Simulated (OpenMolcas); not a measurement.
**CH3F (SMILES CF): CISD/aug-pc-1**

Aim: the energy difference between two shapes of CH3F at CISD/aug-pc-1, from 2 runs. 

Program for the calculation: OpenMolcas 26.06.

**Experimental background.**

The species is fluoromethane, a symmetric top of C₃ᵥ symmetry, and most of the values are compiled ones from reference works. The compiled geometry has a C–F bond of 1.383 Å, a C–H bond of 1.100 Å and an H–C–H angle of 110.6° [6]; a rounded C–F length of 139 pm is also tabulated [10]. Hard X-ray diffraction on the fluid near and above its critical point gave a C–F distance of 1.416 ± 0.008 Å, independent of density [9]. This distance, called an equilibrium one in the source, comes from a Debye-equation fit with a separate displacement parameter [9]. It exceeds the compiled 1.383 Å by 0.033 Å, about four times its stated uncertainty, and is unusually long for this molecule, so it is a poor reference for the free-molecule geometry. The rotational constant B, perpendicular to the symmetry axis, is 25536.12 MHz [8]. An older microwave value of 0.851204 cm⁻¹ [7] is about 0.07% lower on conversion; the former is preferred because it matches the well-established ground-state constant.

The C–F stretch ν₃ of the isolated monomer lies at 1048.6 cm⁻¹ in the infrared [13]. An older compiled value puts the CH₃ deformation ν₂ at 1468 cm⁻¹ [14], but this figure is closer to the degenerate deformation ν₅, which lies slightly above ν₂, so the assignment is doubtful. The electric dipole moment is given as 6.19 × 10⁻³⁰ C m [1], 1.85 D [2] and 1.858 D [3], which agree to within 0.01 D. The mean static polarisability, from the dielectric constant, is 3.30 × 10⁻⁴⁰ C² m² J⁻¹ [1].

Photoelectron spectroscopy gives an adiabatic ionisation energy of 12.54 eV and a vertical one of 13.05 eV for the 2e orbital [4]; another compilation has 12.47 eV for the first ionisation energy [5]. The vertical value is the one to set beside a calculation at the fixed geometry of the neutral molecule. Core-level binding energies from X-ray photoelectron spectroscopy are 293.6 ± 0.2 eV for C 1s and 692.4 ± 0.2 eV for F 1s [11]. The proton affinity is 598.9 kJ/mol [12], and the C–F bond strength, for dissociation into CH₃ and F, is 460 kJ/mol [10]. Relative to a static calculation, anharmonicity lowers the C–F stretch by roughly 20–30 cm⁻¹, zero-point energy lowers the bond strength by roughly 25 kJ/mol, and the dielectric polarisability includes a positive vibrational part beyond the electronic one.

The compiled ¹H NMR shifts of the methyl protons are 4.26 ppm [18], 4.3 ppm [17] and 4.5 ppm [16], and the geminal ²J(H–H) coupling is −9.6 Hz [15]; these are suited only to coarse comparison.

Sources

[1] a printed reference work, on molecular polarisabilities and hyperpolarisabilities of small molecules
[2] a printed reference work, on gas-phase electric dipole moments of small molecules
[3] a printed reference work, on permittivity and dipole moments of gases
[4] a printed reference work, on ionization energies of small gas-phase molecules
[5] a printed reference work, on gas-phase proton affinities and ionisation energies
[6] a printed reference work, on calculated and experimental geometries of small molecules
[7] a printed reference work, on microwave rotational spectroscopy of symmetric top molecules
[8] a printed reference work, on rotational energy levels of symmetric rotor molecules
[9] "The structure of fluid trifluoromethane and methylfluoride" (2000, arXiv:cond-mat/0006157)
[10] a printed reference work, on naming, properties and preparation of alkyl halides
[11] a printed reference work, on core-level binding energies of small gas molecules
[12] a printed reference work, on gas-phase proton affinities of small molecules
[13] a printed reference work, on infrared predissociation spectroscopy of size-selected molecular clusters
[14] a printed reference work, on photoelectron spectra of fluoromethanes and halogenated ethane
[15] a printed reference work, on geminal proton coupling constants in NMR spectroscopy
[16] a printed reference work, on proton NMR chemical shifts of organic groups
[17] a printed reference work, on proton NMR shifts, units and azeotrope tables
[18] a printed reference work, on proton NMR chemical shifts and substituent effects

The runs below aren't set against these values.

### Step 1. The system as given

The species is CH3F (5 atoms), meant as a singlet with charge 0. As SMILES, `CF`. The coordinates come from a PBE0-D4/def2-TZVP relaxation.

Bond lengths: C1–F2 1.376 Å, C1–H3 1.092 Å, C1–H4 1.092 Å, C1–H5 1.092 Å. Angles: F2–C1–H3 109.1°, F2–C1–H4 109.1°, F2–C1–H5 109.1°, H3–C1–H4 109.9°, H3–C1–H5 109.9°, H4–C1–H5 109.9°.

### Step 2. A single-point energy at CISD/aug-pc-1

coord.xyz

```xyz
5

C     -0.050700     0.032900     0.007800
F      1.094100    -0.710500    -0.168600
H     -0.918700    -0.626900    -0.058000
H     -0.104800     0.796000    -0.772000
H     -0.019800     0.508500     0.990700
```

test.inp

```
&GATEWAY
COORD
coord.xyz
BASIS
aug-pc-1
GROUP
NoSym
&SEWARD
&SCF
PRORBITALS
1 2
&MOTRA
FROZEN
2
&GUGA
ELECTRONS
14
SPIN
1
INACTIVE
7
ACTIVE
0
CIALL
1
&CPF
SDCI
```

The run is started by

```bash
$ export MOLCAS_MEM=1860
$ pymolcas test.inp > test.log
```

The program printed:

```text
--- Start Module: gateway ---
[...]
--- Stop Module: gateway /rc=_RC_ALL_IS_WELL_ ---
[...]
      Basis functions           73
[...]
       Convergence after  10 Iterations
[...]
::    Total SCF energy                               -139.0118885857
[...]
      Total spin, S                                     0.0000000000
[...]
      *** WARNING: Default frozen orbitals is overwritten by user input.
      *** Default values:   2
[...]
--- Start Module: guga ---
[...]
--- Stop Module: guga /rc=_RC_ALL_IS_WELL_ ---
--- Start Module: cpf ---
[...]
      Active orbitals                            0       0
[...]
      Spin quantum number                      0.0
[...]
     FINAL CI ENERGY          -139.34842918
     FINAL CORRELATION ENERGY   -0.33654060  REFERENCE ENERGY    -139.01188859
[...]
     REL. CI ENERGY           -139.34842918
[...]
      Total electronic charge=   18.000000
      Total            charge=    0.000000
[...]
      Dipole Moment (debye):
      Origin of the operator (angstrom)=    0.5622   -0.3651   -0.0866
                   X= -1.5546E+00               Y=  1.0094E+00               Z=  2.3953E-01           Total=  1.8690E+00
      Quadrupole Moment (debye*angstrom):
[...]
--- Stop Module: cpf /rc=_RC_ALL_IS_WELL_ ---
[...]
```

Run time: 6.3 s. Hardware: 1 thread of Arm Neoverse V2, shared host; peak memory 0.42 GiB.

### Step 3. The distorted shape

coord.xyz

```xyz
5

C     -0.060678     0.025722     0.017139
F      1.100452    -0.705538    -0.163201
H     -0.939956    -0.645234    -0.095288
H     -0.123880     0.785070    -0.768797
H     -0.024523     0.482673     0.960262
```

test.inp

```
* CH3F CISD
>>> EXPORT MOLCAS_PRINT=2
&GATEWAY
Coord
coord.xyz
Basis
aug-pc-1
Group
NoSym
&SEWARD
&SCF
PrOrbitals
1 2
&MOTRA
Frozen
2
&GUGA
Electrons
14
Spin
1
Inactive
7
Active
0
CIAll
1
&CPF
SDCI
```

The run is started by

```bash
$ export MOLCAS_MEM=1860
$ pymolcas test.inp > test.log
```

The program printed:

```text
--- Start Module: gateway ---
[...]
--- Stop Module: gateway /rc=_RC_ALL_IS_WELL_ ---
[...]
      Basis functions           73
[...]
       Convergence after  10 Iterations
[...]
::    Total SCF energy                               -139.0102413273
[...]
      Total spin, S                                     0.0000000000
[...]
      *** WARNING: Default frozen orbitals is overwritten by user input.
      *** Default values:   2
[...]
--- Start Module: guga ---
[...]
--- Stop Module: guga /rc=_RC_ALL_IS_WELL_ ---
--- Start Module: cpf ---
[...]
      Active orbitals                            0       0
[...]
      Spin quantum number                      0.0
[...]
     FINAL CI ENERGY          -139.34683700
     FINAL CORRELATION ENERGY   -0.33659567  REFERENCE ENERGY    -139.01024133
[...]
     REL. CI ENERGY           -139.34683700
[...]
      Total electronic charge=   18.000000
      Total            charge=    0.000000
[...]
      Dipole Moment (debye):
      Origin of the operator (angstrom)=    0.5609   -0.3665   -0.0822
                   X= -1.5940E+00               Y=  1.0263E+00               Z=  2.5397E-01           Total=  1.9127E+00
      Quadrupole Moment (debye*angstrom):
[...]
--- Stop Module: cpf /rc=_RC_ALL_IS_WELL_ ---
[...]
```

Wall time 6.3 s (1 thread of Arm Neoverse V2, shared host); peak memory 0.42 GiB.

### Step 4. Summary of results

At CISD/aug-pc-1, 2 core orbitals frozen:

| quantity | value |
| --- | --- |
| first shape: total energy | -139.34843 Eh |
| first shape: dipole moment (mean-field density) | 2.02 D |
| first shape: HOMO energy (Hartree–Fock orbitals) | -14.43 eV |
| first shape: LUMO energy (Hartree–Fock orbitals) | 0.83 eV |
| first shape: HOMO–LUMO gap (Hartree–Fock orbitals) | 15.26 eV |
| first shape: correlation energy (2 core orbitals frozen) | -336.5 mEh |
| distorted shape: total energy | -139.34684 Eh |
| distorted shape: dipole moment (mean-field density) | 2.06 D |
| distorted shape: HOMO energy (Hartree–Fock orbitals) | -14.30 eV |
| distorted shape: LUMO energy (Hartree–Fock orbitals) | 0.82 eV |
| distorted shape: HOMO–LUMO gap (Hartree–Fock orbitals) | 15.12 eV |
| distorted shape: correlation energy (2 core orbitals frozen) | -336.6 mEh |
| energy change with the atoms displaced | 0.043 eV |

What this shows: With the atoms displaced the energy rises by 0.04 eV (1.0 kcal/mol). The first shape isn't relaxed at this level, so the change isn't measured from a minimum. Mulliken charges (distorted shape) of the mean-field density run from -0.76 on F2 to +0.29 on H3; in a basis this large or diffuse they mean little.
